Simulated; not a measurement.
# MnS (P6_3mc): from the first guess to the electronic structure

Aim: bring MnS (P6_3mc) to zero pressure, then compute its bands, density of states and charges.

The COD entry's cell or inner coordinates are ideal or old and differ from later refinements, so a difference from it is no clean test against experiment.

Method: DFT PBE, scalar-relativistic, plane waves, PAW.

Spin polarisation is switched off on purpose; where the compound carries moments, volume, stiffness and gap are then not the real material's.

**Experimental background.**

From a printed reference work, textbook, for a bulk crystal of MnS: lattice constant a 3.976 Å.

The runs below are set against these values where they give the same quantity.

### 1 The starting structure

Symmetry: P6_3mc, No. 186, hexagonal system. The conventional cell has a = 3.976 Å, b = 3.976 Å, c = 6.432 Å, α = 90.00°, β = 90.00°, γ = 120.00°. Mn (site symmetry 3m) has 4 S at 2.41 to 2.48 Å as nearest neighbours. S (site symmetry 3m) has 4 Mn at 2.41 to 2.48 Å as nearest neighbours.

Structure file:

```cif
data_structure
_symmetry_space_group_name_H-M 'P 1'
_symmetry_Int_Tables_number 1
_cell_length_a 3.9760
_cell_length_b 3.9760
_cell_length_c 6.4320
_cell_angle_alpha 90.000
_cell_angle_beta 90.000
_cell_angle_gamma 120.000
_cell_volume 88.06
loop_
_atom_site_label
_atom_site_type_symbol
_atom_site_fract_x
_atom_site_fract_y
_atom_site_fract_z
_atom_site_occupancy
Mn1 Mn 0.33333 0.66667 0.00000 1
Mn2 Mn 0.66667 0.33333 0.50000 1
S1 S 0.33333 0.66667 0.38500 1
S2 S 0.66667 0.33333 0.88500 1
```

### 2 Relaxing cell and atoms

The input, input.yaml:

```yaml
crystal:
  lattice:
    - [3.976, 0.0, 0.0]
    - [-1.988, 3.4433170054, 0.0]
    - [0.0, 0.0, 6.432]
  atoms:
    - { symbol: Mn, position: [0.3333333333, 0.6666666667, 0.0] }
    - { symbol: Mn, position: [0.6666666667, 0.3333333333, 0.5] }
    - { symbol: S, position: [0.3333333333, 0.6666666667, 0.385] }
    - { symbol: S, position: [0.6666666667, 0.3333333333, 0.885] }
basis:
  ecutwfc: 420
  ecutrho_ratio: 4
kpoints:
  mp_grid: { grid: [10, 10, 6] }
hamiltonian:
  xc: pbe
scf:
  occupations: { method: gaussian, width: 0.05 }
output:
  forces: true
  stress: true
  eigenvalues: true
relax:
  f_tol: 0.01
  max_steps: 60
  cell: { stress_tol: 0.04 }
```

Run with:

```console
dft run input.yaml --threads 1 --pin off --max-ram 2560MiB --backend cpu --events-out ev --progress --plain --runs-dir out
```

The program printed:

```text
Warning: RAYON_NUM_THREADS=1 ignored (pool sized by the plan → 1); use --threads N
Engine: dft, x86_64-unknown-linux-gnu
Pseudopotentials: kind: paw
Pseudopotential: Mn, paw, valence charge 15, recommended cutoff 420 eV (normal), Mn.paw
Pseudopotential: S, paw, valence charge 6, recommended cutoff 420 eV (normal), S.paw
Functional definition: PBE
  parameter kappa = 0.804
  parameter beta = 0.06672455060314922
  exchange = pbe_x(kappa = kappa, mu = beta*pi^2/3)
  correlation = pbe_c(beta = beta)
Crystal: 4 atoms, lattice volume = 88.058 Å³
Basis set: ecut = 420 eV, 1761 PW (Γ), exchange–correlation on 54×54×90 points (8 copies of the dense FFT grid, shifted against one another)
Bands: 26, of which v1, the nominal top of the filled ones, is band 21 counted from 1 (20 counted from 0)
Symmetry: 12 space group operations
Space group: P63mc (ITA 186), of the structure as read, at distance tolerance 4.4e-5 Å
k-points: 56 of 600 (time reversal used)
Non-local potential: Mn, projectors of the file, l = 0: 3, l = 1: 2, l = 2: 3, l = 3: 1
Non-local potential: S, projectors of the file, l = 0: 2, l = 1: 2, l = 2: 2
PAW form: soft (Blöchl's): semilocal exchange-correlation on the pseudo side does not see the compensation charge
PAW one-centre angular grid: Mn, 590 points (default); XC on 64 Gauss nodes
PAW one-centre angular grid: S, 110 points (default); XC on 64 Gauss nodes
Initial density: superposition of atomic densities (neutral atoms: chi_scale 0, normalization atom), corrected by the library's trained network
Initial wavefunctions: pseudopotential atomic-orbital guess
Functional: x = pbe(κ = 0.804, μ = 0.2195149727645171), c = pbe(β = 0.06672455060314922)
SCF iter   1: F=—  HF=-9600.309786 eV  |F-HF|=—  |Δ(HF+E_count)|=         —  Δρ=1.13e-2  dr2=2.75e-2  ethr=1.77e-3  ⟨swp⟩=5.6  Hψ=5731  notcnv=0
preconditioner: auto → LDOS  [metal: Δε(μ)=0.009 eV  Ē_g=4.701 eV  σ=0.050 eV  W_gap=0.10  n_scr=22 (ndim 8)  ℏωp=20.2 eV  f_vac=0.042  D(μ)=8.96/eV (n_scr^D=110)  β→1.0]
SCF iter   2: F=—  HF=-9600.320928 eV  |F-HF|=—  |Δ(HF+E_count)|=   1.11e-2  Δρ=1.39e-2  dr2=4.88e-2  ethr=6.54e-5  ⟨swp⟩=2.1  Hψ=3233  notcnv=0  defer=30
SCF iter   3: F=—  HF=-9600.309202 eV  |F-HF|=—  |Δ(HF+E_count)|=   1.17e-2  Δρ=5.66e-3  dr2=8.20e-3  ethr=6.54e-5  ⟨swp⟩=2.2  Hψ=2849  notcnv=0  defer=30
SCF iter   4: F=—  HF=-9600.306904 eV  |F-HF|=—  |Δ(HF+E_count)|=   2.30e-3  Δρ=1.25e-3  dr2=4.26e-4  ethr=1.95e-5  ⟨swp⟩=1.4  Hψ=1458  notcnv=0  defer=30
SCF iter   5: F=—  HF=-9600.306783 eV  |F-HF|=—  |Δ(HF+E_count)|=   1.21e-4  Δρ=1.48e-4  dr2=7.28e-6  ethr=1.01e-6  ⟨swp⟩=1.4  Hψ=1458  notcnv=0  defer=30
SCF iter   6: F=—  HF=-9600.306765 eV  |F-HF|=—  |Δ(HF+E_count)|=   1.76e-5  Δρ=3.20e-5  dr2=8.94e-7  ethr=1.73e-8  ⟨swp⟩=2.1  Hψ=2046  notcnv=0  defer=30
SCF iter   7: F=-9600.306765 eV  HF=-9600.306765 eV  |F-HF|=6.82e-9  |Δ(HF+E_count)|=   6.18e-8  Δρ=5.55e-6  dr2=2.70e-8  ethr=2.38e-10  ⟨swp⟩=4.2  Hψ=6105  notcnv=0
SCF 1 converged in 7 iterations: F = -9600.306765 eV  dr2 = 2.70e-8
relax step   1: F+E_penalty+E_count = -9600.30676537 eV  Δ(F+E_penalty+E_count) = +0.000e0 eV  max|allowed force component| = 1.824e-1 eV/Å  Δτ_max = 0.0000 Å  P = -20.304 GPa  Ω = 88.058 Å³  (7 SCF iters, dr2 threshold 1.00e-7 eV, accepted)
Crystal: 4 atoms, lattice volume = 76.002 Å³
Basis set: ecut = 420 eV, 1473 PW (Γ), exchange–correlation on 54×54×90 points (8 copies of the dense FFT grid, shifted against one another)
Initial density: handed on by an earlier stage of this run
Initial wavefunctions: those handed on with the density
iter 1 solved again at ethr=4.61e-4 eV; its pass at ethr=3.10e-3 eV (dr2=1.94e-1 eV) is discarded
SCF iter   1: F=—  HF=-9601.764529 eV  |F-HF|=—  |Δ(HF+E_count)|=         —  Δρ=1.35e-2  dr2=1.91e-1  ethr=4.61e-4  ⟨swp⟩=1.0  Hψ=7490  notcnv=0
preconditioner: auto → Kerker (q_TF=auto, 2.472 Å⁻¹)  [metal: Δε(μ)=0.003 eV  Ē_g=5.170 eV  σ=0.050 eV  W_gap=0.04  n_scr=22 (ndim 8)  ℏωp=21.7 eV  f_vac=0.009  D(μ)=7.91/eV (n_scr^D=98)]
SCF iter   2: F=—  HF=-9601.745038 eV  |F-HF|=—  |Δ(HF+E_count)|=   1.95e-2  Δρ=7.43e-3  dr2=6.51e-2  ethr=4.54e-4  ⟨swp⟩=2.0  Hψ=1723  notcnv=0
SCF iter   3: F=—  HF=-9601.734770 eV  |F-HF|=—  |Δ(HF+E_count)|=   1.03e-2  Δρ=1.98e-3  dr2=2.78e-3  ethr=1.55e-4  ⟨swp⟩=2.4  Hψ=2076  notcnv=0
SCF iter   4: F=—  HF=-9601.734885 eV  |F-HF|=—  |Δ(HF+E_count)|=   1.15e-4  Δρ=9.05e-4  dr2=5.89e-4  ethr=6.61e-6  ⟨swp⟩=2.4  Hψ=1986  notcnv=0
SCF iter   5: F=—  HF=-9601.735203 eV  |F-HF|=—  |Δ(HF+E_count)|=   3.18e-4  Δρ=3.93e-4  dr2=8.77e-5  ethr=1.40e-6  ⟨swp⟩=2.4  Hψ=2223  notcnv=0
SCF iter   6: F=—  HF=-9601.735218 eV  |F-HF|=—  |Δ(HF+E_count)|=   1.50e-5  Δρ=1.47e-4  dr2=1.62e-5  ethr=2.09e-7  ⟨swp⟩=2.0  Hψ=2143  notcnv=0
SCF iter   7: F=—  HF=-9601.735233 eV  |F-HF|=—  |Δ(HF+E_count)|=   1.54e-5  Δρ=3.17e-5  dr2=1.03e-6  ethr=3.86e-8  ⟨swp⟩=2.0  Hψ=2125  notcnv=0
SCF iter   8: F=-9601.735235 eV  HF=-9601.735235 eV  |F-HF|=5.98e-8  |Δ(HF+E_count)|=   1.87e-6  Δρ=1.31e-5  dr2=1.72e-7  ethr=9.52e-10  ⟨swp⟩=5.1  Hψ=6235  notcnv=0
SCF 2 converged in 8 iterations: F = -9601.735235 eV  dr2 = 1.72e-7
relax step   2: F+E_penalty+E_count = -9601.73523538 eV  Δ(F+E_penalty+E_count) = -1.428e0 eV  max|allowed force component| = 1.517e-1 eV/Å  Δτ_max = 0.0134 Å  P = -16.450 GPa  Ω = 76.002 Å³  energy of the carried Pulay correction = +1.076e-3 eV  (8 SCF iters, dr2 threshold 4.00e-7 eV, accepted)
Crystal: 4 atoms, lattice volume = 65.189 Å³
Basis set: ecut = 420 eV, 1273 PW (Γ), exchange–correlation on 54×54×90 points (8 copies of the dense FFT grid, shifted against one another)
iter 1 solved again at ethr=3.23e-4 eV; its pass at ethr=3.10e-3 eV (dr2=1.36e-1 eV) is discarded
SCF iter   1: F=—  HF=-9602.563927 eV  |F-HF|=—  |Δ(HF+E_count)|=         —  Δρ=1.30e-2  dr2=1.32e-1  ethr=3.23e-4  ⟨swp⟩=1.0  Hψ=7593  notcnv=0
preconditioner: auto → Kerker (q_TF=auto, 2.536 Å⁻¹)  [metal: Δε(μ)=0.011 eV  Ē_g=5.824 eV  σ=0.050 eV  W_gap=0.12  n_scr=22 (ndim 8)  ℏωp=23.5 eV  f_vac=0.000  D(μ)=7.66/eV (n_scr^D=110)]
SCF iter   2: F=—  HF=-9602.548344 eV  |F-HF|=—  |Δ(HF+E_count)|=   1.56e-2  Δρ=7.47e-3  dr2=4.88e-2  ethr=3.15e-4  ⟨swp⟩=2.0  Hψ=1727  notcnv=0
SCF iter   3: F=—  HF=-9602.538993 eV  |F-HF|=—  |Δ(HF+E_count)|=   9.35e-3  Δρ=1.63e-3  dr2=2.44e-3  ethr=1.16e-4  ⟨swp⟩=2.5  Hψ=2065  notcnv=0
SCF iter   4: F=—  HF=-9602.539182 eV  |F-HF|=—  |Δ(HF+E_count)|=   1.89e-4  Δρ=8.01e-4  dr2=3.97e-4  ethr=5.81e-6  ⟨swp⟩=2.4  Hψ=2105  notcnv=0
SCF iter   5: F=—  HF=-9602.539442 eV  |F-HF|=—  |Δ(HF+E_count)|=   2.59e-4  Δρ=2.06e-4  dr2=2.28e-5  ethr=9.46e-7  ⟨swp⟩=2.0  Hψ=2079  notcnv=0
SCF iter   6: F=—  HF=-9602.539468 eV  |F-HF|=—  |Δ(HF+E_count)|=   2.62e-5  Δρ=1.39e-4  dr2=8.96e-6  ethr=5.42e-8  ⟨swp⟩=2.1  Hψ=2558  notcnv=0
SCF iter   7: F=—  HF=-9602.539470 eV  |F-HF|=—  |Δ(HF+E_count)|=   2.35e-6  Δρ=3.49e-5  dr2=6.23e-7  ethr=2.13e-8  ⟨swp⟩=2.0  Hψ=2068  notcnv=0
SCF iter   8: F=-9602.539471 eV  HF=-9602.539471 eV  |F-HF|=5.93e-9  |Δ(HF+E_count)|=   7.36e-7  Δρ=1.12e-5  dr2=9.33e-8  ethr=9.52e-10  ⟨swp⟩=5.7  Hψ=6329  notcnv=0
SCF 3 converged in 8 iterations: F = -9602.539471 eV  dr2 = 9.33e-8
relax step   3: F+E_penalty+E_count = -9602.53947087 eV  Δ(F+E_penalty+E_count) = -8.042e-1 eV  max|allowed force component| = 2.035e-2 eV/Å  Δτ_max = 0.0155 Å  P = -5.294 GPa  Ω = 65.189 Å³  energy of the carried Pulay correction = +2.186e-3 eV  (8 SCF iters, dr2 threshold 4.00e-7 eV, accepted)
[... 12 lines left out ...]
relax step   4: F+E_penalty+E_count = -9602.59435477 eV  Δ(F+E_penalty+E_count) = -5.488e-2 eV  max|allowed force component| = 2.135e-1 eV/Å  Δτ_max = 0.0104 Å  P = +2.953 GPa  Ω = 60.968 Å³  energy of the carried Pulay correction = +2.663e-3 eV  (7 SCF iters, dr2 threshold 4.00e-7 eV, accepted)
[... 10 lines left out ...]
relax step   5: F+E_penalty+E_count = -9602.61776474 eV  Δ(F+E_penalty+E_count) = -2.341e-2 eV  max|allowed force component| = 4.784e-2 eV/Å  Δτ_max = 0.0213 Å  P = +0.924 GPa  Ω = 61.691 Å³  energy of the carried Pulay correction = +2.579e-3 eV  (6 SCF iters, dr2 threshold 4.00e-7 eV, accepted)
[... 12 lines left out ...]
relax step   6: F+E_penalty+E_count = -9602.61970295 eV  Δ(F+E_penalty+E_count) = -1.938e-3 eV  max|allowed force component| = 8.423e-3 eV/Å  Δτ_max = 0.0018 Å  P = -0.123 GPa  Ω = 62.141 Å³  energy of the carried Pulay correction = +2.527e-3 eV  (6 SCF iters, dr2 threshold 4.00e-7 eV, accepted)
[... 12 lines left out ...]
relax step   7: F+E_penalty+E_count = -9602.61975497 eV  Δ(F+E_penalty+E_count) = -5.202e-5 eV  max|allowed force component| = 4.433e-4 eV/Å  Δτ_max = 0.0002 Å  P = -0.001 GPa  Ω = 62.087 Å³  energy of the carried Pulay correction = +2.534e-3 eV  (6 SCF iters, dr2 threshold 1.45e-7 eV, accepted)
Basis set: ecut = 420 eV, 1215 PW (Γ), exchange–correlation on 48×48×90 points (8 copies of the dense FFT grid, shifted against one another)
Initial wavefunctions: pseudopotential atomic-orbital guess (no wavefunctions were taken with the density)
iter 1 solved again at ethr=1.19e-7 eV; its pass at ethr=3.10e-3 eV (dr2=4.99e-5 eV) is discarded
SCF iter   1: F=—  HF=-9602.617222 eV  |F-HF|=—  |Δ(HF+E_count)|=         —  Δρ=2.69e-4  dr2=8.61e-6  ethr=1.19e-7  ⟨swp⟩=3.0  Hψ=10273  notcnv=0
preconditioner: auto → Kerker (q_TF=auto, 2.556 Å⁻¹)  [metal: Δε(μ)=0.009 eV  Ē_g=6.080 eV  σ=0.050 eV  W_gap=0.10  n_scr=22 (ndim 8)  ℏωp=24.0 eV  f_vac=0.001  D(μ)=5.52/eV (n_scr^D=66)]
SCF iter   2: F=—  HF=-9602.617182 eV  |F-HF|=—  |Δ(HF+E_count)|=   3.93e-5  Δρ=2.01e-4  dr2=1.14e-5  ethr=2.05e-8  ⟨swp⟩=2.0  Hψ=2633  notcnv=0
SCF iter   3: F=—  HF=-9602.617181 eV  |F-HF|=—  |Δ(HF+E_count)|=   9.41e-7  Δρ=3.35e-5  dr2=3.14e-7  ethr=2.05e-8  ⟨swp⟩=2.0  Hψ=1743  notcnv=0
SCF iter   4: F=—  HF=-9602.617181 eV  |F-HF|=—  |Δ(HF+E_count)|=   7.61e-7  Δρ=1.12e-5  dr2=4.20e-8  ethr=7.48e-10  ⟨swp⟩=2.0  Hψ=2515  notcnv=0
SCF iter   5: F=—  HF=-9602.617181 eV  |F-HF|=—  |Δ(HF+E_count)|=   4.40e-8  Δρ=2.72e-6  dr2=3.77e-9  ethr=1.00e-10  ⟨swp⟩=2.0  Hψ=2632  notcnv=0
SCF iter   6: F=—  HF=-9602.617181 eV  |F-HF|=—  |Δ(HF+E_count)|=  4.11e-10  Δρ=7.34e-7  dr2=1.24e-10  ethr=8.99e-12  ⟨swp⟩=2.5  Hψ=2026  notcnv=0
SCF iter   7: F=-9602.617181 eV  HF=-9602.617181 eV  |F-HF|=3.64e-12  |Δ(HF+E_count)|=  2.91e-11  Δρ=1.50e-7  dr2=7.51e-12  ethr=1.00e-12  ⟨swp⟩=5.8  Hψ=6823  notcnv=0
SCF 8 converged in 7 iterations: F = -9602.617181 eV  dr2 = 7.51e-12
relax step   8: F+E_penalty+E_count = -9602.61718078 eV  Δ(F+E_penalty+E_count) = +2.574e-3 eV  max|allowed force component| = 5.115e-4 eV/Å  Δτ_max = 0.0000 Å  P = -0.006 GPa  Ω = 62.087 Å³  stress off target by 8.73e-3 GPa  SCF on the basis re-selected at this cell (its energy is not comparable with the rows above)  (7 SCF iters)
basis re-selected at this cell: Δ(F+E_penalty+E_count) = +2.574e-3 eV, ΔP = -0.005 GPa vs the last step (what re-selecting the basis moved, of the pressure what is left beyond the Pulay correction that the steps carried, after the strain that the cell walked since its last selection, with what the two solves' SCF thresholds leave and, on support functions, any second-order correction that the steps lacked; it is no measure of the basis error at this ecutwfc). The dense FFT grid was sized anew with the basis: this SCF ran on 24×24×45 points, the steps before it on 27×27×45, so part of this shift can come from that change (see relax.cell in the input reference). This SCF's stress stands 8.73e-3 GPa from its target on what of the cell is left free (relax.cell.stress_tol is 4.00e-2 GPa) and its largest allowed force component is 5.11e-4 eV/Å (relax.f_tol is 1.00e-2 eV/Å): within both
SCF converged after 7 iterations
Free energy (F): -9602.617181 eV
Harris-Foulkes:  -9602.617181 eV  (|F-HF|=3.64e-12)
Internal energy: -9602.610278 eV  (E = F + TS)
E sigma→0 (E₀):  -9602.613729 eV
Entropy (-TS):   -0.006903 eV (-1.726 meV/atom)
Fermi energy:    11.334092 eV
--- Per-component energies (eV) ---
  E_band       = -533.315617
  E_kinetic    = 839.313480
  E_local      = -4940.601458  (includes V_loc(G=0)·N_el)
  E_nonlocal   = 539.204876
  E_hartree    = 2054.863997
  E_xc         = -424.754557
  E_vxc        = -470.410546  (∫ρ·V_xc dr)
  E_paw        = -3802.028854  (= ΣΔE_a)
  E_vpaw       = -610.549856  (= ΣTr[D̂ρ^β])
  E_aug_tail   = -0.000016  (compensation charges beyond the density's cutoff)
  E_ewald      = -3868.607746
  E_smearing   = -0.006903  (= −TS)
  E_closure    = -0.000000  (closes the sum)
  Σ components = -9602.617181   (vs F -9602.617181, Δ=0.00e0)
--- Forces (eV/Å), atoms counted from 1 ---
  atom   1  Mn     0.00000000    -0.00000000    -0.00051131
  atom   2  Mn    -0.00000000     0.00000000    -0.00051131
  atom   3  S      0.00000000    -0.00000000     0.00051160
  atom   4  S     -0.00000000     0.00000000     0.00051160
  max |Σ_I F_I| component: 5.92e-7 eV/Å
--- Stress (GPa, compression-positive) ---
       -0.004436      -0.000000       0.000000
       -0.000000      -0.004436       0.000000
       -0.000000       0.000000      -0.008731
  P = ⅓ Tr σ = -0.0059 GPa (-0.059 kbar)
--- Band table (eV; the first three rows and the last of 56) ---
  k-point 0: bands = ["-67.5081", "-67.5071", "-36.4233", "-36.4039", "-36.2711", "-36.2711", "-36.2685", "-36.2685", "-3.8310", "-2.7227", "4.6615", "6.5627", "6.9354", "6.9354", "7.1945", "7.1945", "10.3510", "10.3510", "10.8894", "10.9058", "10.9058", "13.3844", "13.3844", "14.5824", "14.9932", "14.9932"]
  k-point 1: bands = ["-67.5080", "-67.5071", "-36.4220", "-36.4052", "-36.2709", "-36.2709", "-36.2687", "-36.2687", "-3.7671", "-2.8103", "4.7827", "6.4193", "6.9473", "6.9473", "7.1708", "7.1708", "10.3990", "10.3990", "10.8868", "10.8868", "11.0762", "13.4578", "13.4578", "14.0175", "14.8487", "14.8487"]
  k-point 2: bands = ["-67.5079", "-67.5073", "-36.4185", "-36.4088", "-36.2705", "-36.2705", "-36.2692", "-36.2692", "-3.5864", "-3.0373", "5.1128", "6.0466", "6.9833", "6.9833", "7.1114", "7.1114", "10.5252", "10.5252", "10.8153", "10.8153", "11.6030", "13.2223", "13.6852", "13.6852", "14.4860", "14.4860"]
  k-point 55: bands = ["-67.5062", "-67.5062", "-36.4110", "-36.4110", "-36.2877", "-36.2877", "-36.2820", "-36.2820", "-2.2673", "-2.2673", "5.3628", "5.3628", "5.9778", "5.9778", "7.4525", "7.4525", "10.1824", "10.1824", "10.9069", "10.9069", "11.3831", "11.3831", "11.6924", "11.6924", "12.7813", "12.7813"]
--- Relaxed structure (7 steps of the walk, 7 accepted, 1 SCFs on fresh bases) ---
  F+E_penalty+E_count = -9602.61718078 eV   max|allowed force component| = 5.115e-4 eV/Å   (the final SCF, on the basis selected at the relaxed cell)
  cell:  # Å, volume = 62.0874 Å³
    - [3.460580639282246, 2.0035799967994892e-34, -4.389782654537935e-17]
    - [-1.730290319641123, 2.996950745463018, 2.1948913272689675e-17]
    - [-7.101378781232491e-17, -1.8562599276377216e-33, 5.986526441365319]
  atoms:
    - { symbol: Mn, position: [0.33333333333333337, 0.6666666666666667, 0.0096723885835031] }
    - { symbol: Mn, position: [0.6666666666666667, 0.33333333333333337, 0.5096723885835032] }
    - { symbol: S, position: [0.33333333333333337, 0.6666666666666667, 0.375327611416497] }
    - { symbol: S, position: [0.6666666666666667, 0.33333333333333337, 0.8753276114164971] }
```

It took 44 s on 1 thread of Intel Xeon 6975P-C (Granite Rapids), shared host; peak memory 0.54 GiB.

Relaxation path:

| step | energy from step 1 (meV/atom) | largest force component (eV/Å) | pressure (GPa) | volume (Å³/atom) |
| --- | --- | --- | --- | --- |
| 1 | 0.0 | 0.182 | -20.30 | 22.015 |
| 2 | -357.1 | 0.152 | -16.45 | 19.001 |
| 3 | -558.2 | 0.020 | -5.29 | 16.297 |
| 4 | -571.9 | 0.213 | 2.95 | 15.242 |
| 5 | -577.7 | 0.048 | 0.92 | 15.423 |
| 6 | -578.2 | 0.008 | -0.12 | 15.535 |
| 7 | -578.2 | 0.000 | 0.00 | 15.522 |
| 8 | -577.6 | 0.001 | -0.01 | 15.522 |

Step 1 is the start. Step 8 repeats the geometry before it on a plane-wave basis chosen anew for the final cell, which shifts the energy by +0.6 meV/atom.

This gives: volume 15.522 Å³/atom, pressure -0.01 GPa, a metal on this mesh.

### 3 Full relaxation once more, on the mesh of the new cell

The input, input.yaml:

```yaml
crystal:
  lattice:
    - [3.4605806393, 0.0, 0.0]
    - [-1.7302903196, 2.9969507455, 0.0]
    - [0.0, 0.0, 5.9865264414]
  atoms:
    - { symbol: Mn, position: [0.3333333333, 0.6666666667, 0.0096723886] }
    - { symbol: Mn, position: [0.6666666667, 0.3333333333, 0.5096723886] }
    - { symbol: S, position: [0.3333333333, 0.6666666667, 0.3753276114] }
    - { symbol: S, position: [0.6666666667, 0.3333333333, 0.8753276114] }
basis:
  ecutwfc: 420
  ecutrho_ratio: 4
kpoints:
  mp_grid: { grid: [12, 12, 6] }
hamiltonian:
  xc: pbe
scf:
  occupations: { method: gaussian, width: 0.05 }
output:
  forces: true
  stress: true
  eigenvalues: true
relax:
  f_tol: 0.01
  max_steps: 30
  cell: { stress_tol: 0.04 }
```

Run with:

```console
dft run input.yaml --threads 1 --pin off --max-ram 2560MiB --backend cpu --events-out ev --progress --plain --runs-dir out
```

The program printed (excerpt; [...] marks lines left out):

```text
Warning: RAYON_NUM_THREADS=1 ignored (pool sized by the plan → 1); use --threads N
[...]
[... 4 set-up lines as earlier in the session ...]
[...]
Crystal: 4 atoms, lattice volume = 62.087 Å³
Basis set: ecut = 420 eV, 1215 PW (Γ), exchange–correlation on 48×48×90 points (8 copies of the dense FFT grid, shifted against one another)
Bands: 26, of which v1, the nominal top of the filled ones, is band 21 counted from 1 (20 counted from 0)
[... 1 set-up line as earlier in the session ...]
Space group: P63mc (ITA 186), of the structure as read, at distance tolerance 4.0e-5 Å
k-points: 76 of 864 (time reversal used)
[...]
        0.000000      -0.022672       0.000000
        0.000000       0.000000       0.038490
  P = ⅓ Tr σ = -0.0023 GPa (-0.023 kbar)
--- Band table (eV; the first three rows and the last of 76) ---
[... band rows left out ...]
[...]
--- Relaxed structure (4 steps of the walk, 4 accepted, 1 SCFs on fresh bases) ---
  F+E_penalty+E_count = -9602.61235759 eV   max|allowed force component| = 5.213e-3 eV/Å   (the final SCF, on the basis selected at the relaxed cell)
  cell:  # Å, volume = 62.0338 Å³
    - [3.451585917487319, -2.8792426478782562e-11, 4.131403044168171e-19]
    - [-1.7257929587187242, 2.989161087903034, -8.753452120051287e-20]
    - [7.14699529989155e-19, 2.377783330447462e-19, 6.0125765054887506]
  atoms:
    - { symbol: Mn, position: [0.33333333333333326, 0.6666666666666665, 0.01047391528014608] }
    - { symbol: Mn, position: [0.6666666666666666, 0.3333333333333333, 0.5104739152801461] }
    - { symbol: S, position: [0.33333333333333326, 0.6666666666666665, 0.37452608471985394] }
    - { symbol: S, position: [0.6666666666666666, 0.3333333333333333, 0.8745260847198539] }
```

Wall time 28 s (1 thread of Intel Xeon 6975P-C (Granite Rapids), shared host); peak memory 0.51 GiB.

How the relaxation went:

| step | energy from step 1 (meV/atom) | largest force component (eV/Å) | pressure (GPa) | volume (Å³/atom) |
| --- | --- | --- | --- | --- |
| 1 | 0.0 | 0.040 | 0.01 | 15.522 |
| 2 | -0.1 | 0.018 | 0.00 | 15.517 |
| 3 | -0.1 | 0.015 | -0.01 | 15.507 |
| 4 | -0.1 | 0.005 | 0.00 | 15.508 |
| 5 | -0.1 | 0.005 | 0.00 | 15.508 |

Step 1 is the start. Step 5 repeats the geometry before it on a plane-wave basis chosen anew for the final cell, which leaves the energy as it was.

In short: volume 15.508 Å³/atom, pressure 0.00 GPa, a metal on this mesh.

### 4 The cell, before and after

The cell before and after:

| cell as typed | before | after | change |
| --- | --- | --- | --- |
| a (Å) | 3.976 | 3.452 | -13.2 % |
| b (Å) | 3.976 | 3.452 | -13.2 % |
| c (Å) | 6.432 | 6.013 | -6.5 % |
| volume (Å³/atom) | 22.015 | 15.508 | -29.6 % |
| shortest distance (Å) | 2.412 | 2.154 | -10.7 % |
| space group | P6_3mc | P6_3mc | same |

(Continued in part 2 of 2.)
